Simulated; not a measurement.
# C4H5N: harmonic frequencies at the relaxed geometry, by script

Aim: harmonic frequencies at the relaxed geometry, for C4H5N, run from a script. SMILES: c1cc[nH]c1.

Computed with the Python package of the program. Level of theory: CAM-B3LYP/6-31G*.

**What was measured.**

Electron energy loss spectroscopy of the gas, at a resolution of 18 meV, places the N-H stretch $\nu_1$, the stiffest mode, at 437 meV and the N-H out-of-plane bend $\nu_{16}$, the softest, at 59 meV [2]. The C-H out-of-plane bends $\nu_{11}$, $\nu_{13}$ and $\nu_{14}$ form a group centred near 89 meV [2], a value for the unresolved group and not for a separately resolved mode. The stretch is an anharmonic fundamental, and a harmonic calculation should come out higher by roughly 20 meV.

Excitation curves of the vibrations in the same experiment show temporary anion resonances centred at about 2.45 eV, assigned to $\pi_1^*(b_1)$, and 3.5 eV, assigned to $\pi_2^*(a_2)$ [2]. These are electron attachment energies above the vacuum level; they lie in the continuum and are not to be equated with virtual orbital energies.

The positron binding energy is $165 \pm 10$ meV, from energy-resolved annihilation in the gas, where binding shifts the C-H stretch resonance down to a peak near 0.2 eV [1]. Significant annihilation also occurs over a broad range without fundamental modes, which makes the fit less certain [1].

Sources

[1] "Positron annihilation and binding in aromatic and other ring molecules" (2023, arXiv:2312.02779)
[2] "Coupling of distant parts of pyrrole molecule through virtual and resonant states" (2022, arXiv:2208.13539)

Compared below:

From a printed reference work, data compilation, for the gas of C4H5N: rotational constant 0.3 cm⁻¹.

The runs below are set against these values where they give the same quantity.

### Step 1. The system

Bond lengths: C1–C2 1.415 Å, C2–C3 1.377 Å, C3–N4 1.370 Å, C1–C5 1.377 Å, N4–C5 1.371 Å, C1–H6 1.082 Å, C2–H7 1.082 Å, C3–H8 1.082 Å, N4–H9 1.012 Å, C5–H10 1.082 Å. Angles (14 of 15 angles, heavy atoms first): C1–C2–C3 107.3°, C2–C1–C5 107.3°, C2–C3–N4 108.0°, C3–N4–C5 109.3°, C1–C5–N4 108.0°, C1–C2–H7 126.9°, C3–C2–H7 125.8°, C2–C1–H6 126.9°, C5–C1–H6 125.8°, C2–C3–H8 131.2°, N4–C3–H8 120.8°, C3–N4–H9 125.3°, C5–N4–H9 125.3°, C1–C5–H10 131.2°.

No structure file is read: the coordinates are typed or built in the script.

### Step 2. Script

Contents of freq_c4h5n.py:

```python
"""Harmonic frequencies of C4H5N at its relaxed geometry."""

import itertools

import dft as az
from ase.data import atomic_numbers, covalent_radii
import numpy as np

geometry_ang = [
    ("C", [-0.0099, -1.1142, 0.432]),
    ("C", [-1.1434, -0.3271, 0.117]),
    ("C", [-0.6848, 0.8849, -0.349]),
    ("N", [0.6852, 0.8563, -0.3262]),
    ("C", [1.1059, -0.3586, 0.1486]),
    ("H", [-0.0081, -2.1233, 0.8233]),
    ("H", [-2.1821, -0.6137, 0.2192]),
    ("H", [-1.2144, 1.7627, -0.694]),
    ("H", [1.2913, 1.6136, -0.6146]),
    ("H", [2.1603, -0.5806, 0.2437]),
]
system = az.Crystal.molecule()
for symbol, xyz in geometry_ang:
    system = system.atom(symbol, xyz)

calc = (
    system.calculation()
    .basis(gaussian="6-31G*")
    .functional("CAM-B3LYP")
)
symbols = [site.symbol for site in system.cartesian_sites]
start = np.array([site.position_ang for site in system.cartesian_sites], dtype=float)
def progress(event):
    if event["event"] == "relax_step":
        row = event["data"]
        print(f"step {row['step']:3d}  E = {row['lagrangian_ev']:.6f} eV  largest force component {row['allowed_force_max_ev_ang']:.4f} eV/A")


rep = calc.relax(force_tolerance=0.003).session().plan().execute(on_event=progress).report
end = np.array(rep["positions_ang"])

# pairs closer than 1.2 times the sum of covalent radii, before or after
radius = [covalent_radii[atomic_numbers[s]] for s in symbols]
span = lambda where, i, j: np.linalg.norm(where[i] - where[j])
bonded = [(i, j) for i, j in itertools.combinations(range(len(symbols)), 2) if min(span(start, i, j), span(end, i, j)) < 1.2 * (radius[i] + radius[j])]
print("pair        before    after (A)")
for i, j in bonded:
    print(f"{symbols[i]}{i}-{symbols[j]}{j}".ljust(10), f"{span(start, i, j):8.4f} {span(end, i, j):8.4f}")

# frequencies need a stationary point, so they are taken at the relaxed geometry
minimum = az.Crystal.molecule()
for symbol, place in zip(symbols, end):
    minimum = minimum.atom(symbol, place.tolist())
vibrating = (
    minimum.calculation()
    .basis(gaussian="6-31G*")
    .functional("CAM-B3LYP")
    .phonons(temperatures=(200, 600, 100))
)
vib = vibrating.run(threads=1).report["vibrations"]
sums = vib["harmonic_sums"]
modes = [m["omega_inv_cm"] for m in sums["modes_at_gamma"] if m["rigid_motion"] == "no"]
for number, w in enumerate(modes, start=1):
    print(f"mode {number:2d} {w:9.1f} 1/cm {w / 8065.544 * 1000:8.2f} meV")
print("imaginary modes:", sum(w < 0 for w in modes), " zero-point energy:", round(sums["zero_point_energy_ev"], 4), "eV")
print("T (K)   F_vib (eV)   S_vib (meV/K)   C_vib (meV/K)")
for row in zip(sums["temperatures_k"], sums["vibrational_free_energy_ev"], vib["entropy_ev_per_k"], vib["heat_capacity_ev_per_k"]):
    print(f"{row[0]:6.1f} {row[1]:11.4f} {1000 * row[2]:13.4f} {1000 * row[3]:15.4f}")
```

### Step 3. What the engine is handed

The package turns the script's settings into the engine's input (first run):

```yaml
crystal:
  periodic: [false, false, false]
  atoms:
    - { symbol: C, position_ang: [-0.0099, -1.1142, 0.432] }
    - { symbol: C, position_ang: [-1.1434, -0.3271, 0.117] }
    - { symbol: C, position_ang: [-0.6848, 0.8849, -0.349] }
    - { symbol: "N", position_ang: [0.6852, 0.8563, -0.3262] }
    - { symbol: C, position_ang: [1.1059, -0.3586, 0.1486] }
    - { symbol: H, position_ang: [-0.0081, -2.1233, 0.8233] }
    - { symbol: H, position_ang: [-2.1821, -0.6137, 0.2192] }
    - { symbol: H, position_ang: [-1.2144, 1.7627, -0.694] }
    - { symbol: H, position_ang: [1.2913, 1.6136, -0.6146] }
    - { symbol: H, position_ang: [2.1603, -0.5806, 0.2437] }
basis:
  gaussian:
    orbitals: "6-31G*"
hamiltonian:
  xc: cam_b3lyp
relax:
  f_tol: 0.003
```

### Step 4. The run

Run with:

```bash
$ python freq_c4h5n.py
```

The program printed:

```text
step   1  E = -5715.700127 eV  largest force component 0.3623 eV/A
step   2  E = -5715.703788 eV  largest force component 0.1372 eV/A
step   3  E = -5715.704085 eV  largest force component 0.0264 eV/A
step   4  E = -5715.704102 eV  largest force component 0.0046 eV/A
step   5  E = -5715.704106 eV  largest force component 0.0010 eV/A
pair        before    after (A)
C0-C1        1.4155   1.4219
C0-C4        1.3770   1.3714
C0-H5        1.0823   1.0808
C1-C2        1.3771   1.3714
C1-H6        1.0824   1.0808
C2-N3        1.3705   1.3700
C2-H7        1.0817   1.0798
N3-C4        1.3705   1.3700
N3-H8        1.0119   1.0068
C4-H9        1.0817   1.0798
mode  1     478.2 1/cm    59.28 meV
mode  2     640.5 1/cm    79.41 meV
mode  3     650.6 1/cm    80.67 meV
mode  4     707.6 1/cm    87.73 meV
mode  5     749.4 1/cm    92.92 meV
mode  6     850.9 1/cm   105.49 meV
mode  7     887.0 1/cm   109.98 meV
mode  8     901.4 1/cm   111.76 meV
mode  9     909.7 1/cm   112.79 meV
mode 10    1055.7 1/cm   130.90 meV
mode 11    1092.4 1/cm   135.44 meV
mode 12    1113.1 1/cm   138.01 meV
mode 13    1180.6 1/cm   146.38 meV
mode 14    1202.5 1/cm   149.09 meV
mode 15    1336.0 1/cm   165.65 meV
mode 16    1466.2 1/cm   181.79 meV
mode 17    1501.8 1/cm   186.21 meV
mode 18    1545.0 1/cm   191.56 meV
mode 19    1627.9 1/cm   201.84 meV
mode 20    3276.2 1/cm   406.20 meV
mode 21    3287.2 1/cm   407.56 meV
mode 22    3303.1 1/cm   409.53 meV
mode 23    3308.5 1/cm   410.20 meV
mode 24    3703.9 1/cm   459.23 meV
imaginary modes: 0  zero-point energy: 2.2798 eV
T (K)   F_vib (eV)   S_vib (meV/K)   C_vib (meV/K)
 200.0      2.2786        0.0336          0.1308
 300.0      2.2709        0.1306          0.3733
 400.0      2.2509        0.2730          0.6239
 500.0      2.2156        0.4359          0.8366
 600.0      2.1636        0.6040          1.0070
```

Run time: 3.7 min. Hardware: 1 thread of AMD EPYC 7R43 (Zen 3), shared host; peak memory 0.28 GiB.

### Step 5. What changed from run to run

The engine's inputs for the other runs:

Run 2, against run 1:

```diff
@@ -4,10 +4,10 @@
-    - { symbol: C, position_ang: [-0.0099, -1.1142, 0.432] }
-    - { symbol: C, position_ang: [-1.1434, -0.3271, 0.117] }
-    - { symbol: C, position_ang: [-0.6848, 0.8849, -0.349] }
-    - { symbol: "N", position_ang: [0.6852, 0.8563, -0.3262] }
-    - { symbol: C, position_ang: [1.1059, -0.3586, 0.1486] }
-    - { symbol: H, position_ang: [-0.0081, -2.1233, 0.8233] }
-    - { symbol: H, position_ang: [-2.1821, -0.6137, 0.2192] }
-    - { symbol: H, position_ang: [-1.2144, 1.7627, -0.694] }
-    - { symbol: H, position_ang: [1.2913, 1.6136, -0.6146] }
-    - { symbol: H, position_ang: [2.1603, -0.5806, 0.2437] }
+    - { symbol: C, position_ang: [-0.004213567848689225, -1.1120503204268837, 0.4311862639289212] }
+    - { symbol: C, position_ang: [-1.1428563940804133, -0.3213975821921172, 0.11479032451835434] }
+    - { symbol: C, position_ang: [-0.6867723909254583, 0.8857342264531555, -0.34937154621256733] }
+    - { symbol: "N", position_ang: [0.6826502097642325, 0.8530833703660679, -0.32492435528058117] }
+    - { symbol: C, position_ang: [1.1073914827794735, -0.3600957523762758, 0.14918499854894948] }
+    - { symbol: H, position_ang: [-0.0033416017252274545, -2.11974587289265, 0.8220149891858645] }
+    - { symbol: H, position_ang: [-2.179829151709804, -0.6084550600340749, 0.21717977426377347] }
+    - { symbol: H, position_ang: [-1.2179434081019098, 1.7607497821172564, -0.6932780432200221] }
+    - { symbol: H, position_ang: [1.285596212277185, 1.606576257282869, -0.6119023740100527] }
+    - { symbol: H, position_ang: [2.159318609570612, -0.5843990482973475, 0.24511996827736057] }
@@ -19,2 +19,5 @@
-relax:
-  f_tol: 0.003
+phonons:
+  temperatures:
+    t_min: 200.0
+    t_max: 600.0
+    t_step: 100.0
```

Lines on the test bed's own set-up are left out of the output.

### Step 6. The engine's runs

The 2 runs, in the order started:

| run | kind of run | energy from run 2 (eV) | SCF cycles in all | CPU time (s) |
| --- | --- | --- | --- | --- |
| 1 | relaxation | 0.0000 | 53 | 23 |
| 2 | phonons | 0.0000 | 376 | 200 |

### Step 7. Path of the relaxation of run 1

The steps of the relaxation:

```
step  energy from step 1 (eV)  largest force component (eV/Å)
   1                   0.0000                          0.3623
   2                  -0.0037                          0.1372
   3                  -0.0040                          0.0264
   4                  -0.0040                          0.0046
   5                  -0.0040                          0.0010
```

Step 1 is the start.

Before: Bond lengths: C1–C2 1.415 Å, C2–C3 1.377 Å, C3–N4 1.370 Å, C1–C5 1.377 Å, N4–C5 1.371 Å, C1–H6 1.082 Å, C2–H7 1.082 Å, C3–H8 1.082 Å, N4–H9 1.012 Å, C5–H10 1.082 Å. Angles (14 of 15 angles, heavy atoms first): C1–C2–C3 107.3°, C2–C1–C5 107.3°, C2–C3–N4 108.0°, C3–N4–C5 109.3°, C1–C5–N4 108.0°, C1–C2–H7 126.9°, C3–C2–H7 125.8°, C2–C1–H6 126.9°, C5–C1–H6 125.8°, C2–C3–H8 131.2°, N4–C3–H8 120.8°, C3–N4–H9 125.3°, C5–N4–H9 125.3°, C1–C5–H10 131.2°.

After: Bond lengths: C1–C2 1.422 Å, C2–C3 1.371 Å, C3–N4 1.370 Å, C1–C5 1.371 Å, N4–C5 1.370 Å, C1–H6 1.081 Å, C2–H7 1.081 Å, C3–H8 1.080 Å, N4–H9 1.007 Å, C5–H10 1.080 Å. Angles (14 of 15 angles, heavy atoms first): C1–C2–C3 107.4°, C2–C1–C5 107.4°, C2–C3–N4 107.8°, C3–N4–C5 109.7°, C1–C5–N4 107.8°, C1–C2–H7 126.8°, C3–C2–H7 125.8°, C2–C1–H6 126.8°, C5–C1–H6 125.8°, C2–C3–H8 131.1°, N4–C3–H8 121.1°, C3–N4–H9 125.1°, C5–N4–H9 125.1°, C1–C5–H10 131.1°.

### Step 8. Vibrations

Frequencies (cm⁻¹; negative: imaginary): 478, 640, 651, 708, 749, 851, 887, 901, 910, 1056, 1092, 1113, 1181, 1202, 1336, 1466, 1502, 1545, 1628, 3276, 3287, 3303, 3308, 3704.

### Step 9. What came out

```
                             quantity        value
                        runs compared            2
     moves of the relaxation of run 1            4
               energy gained in run 1     0.004 eV
last largest force component of run 1  0.0010 eV/Å
                    highest frequency    3704 cm⁻¹
                      imaginary modes            0
                    zero-point energy     2.280 eV
```

In words: In CPU time, run 2 (phonons) cost about 8.7 times as much as run 1 (relaxation). The relaxed geometry gives a rotational constant B of 0.30254 cm⁻¹ for the commonest isotopes; measured is 0.3 cm⁻¹ (a printed reference work, data compilation), a miss of +0.8 %. Ground-state constants hold zero-point motion. Run 1: The relaxation took 4 moves; the largest shift is 0.009 Å, of atom 9 (H). The start was already close to the minimum. All frequencies are real, so the geometry is a minimum. The values are harmonic; measured fundamentals also hold anharmonic shifts, mostly downward for stretches. The frequencies are harmonic and unscaled, in a modest basis. 
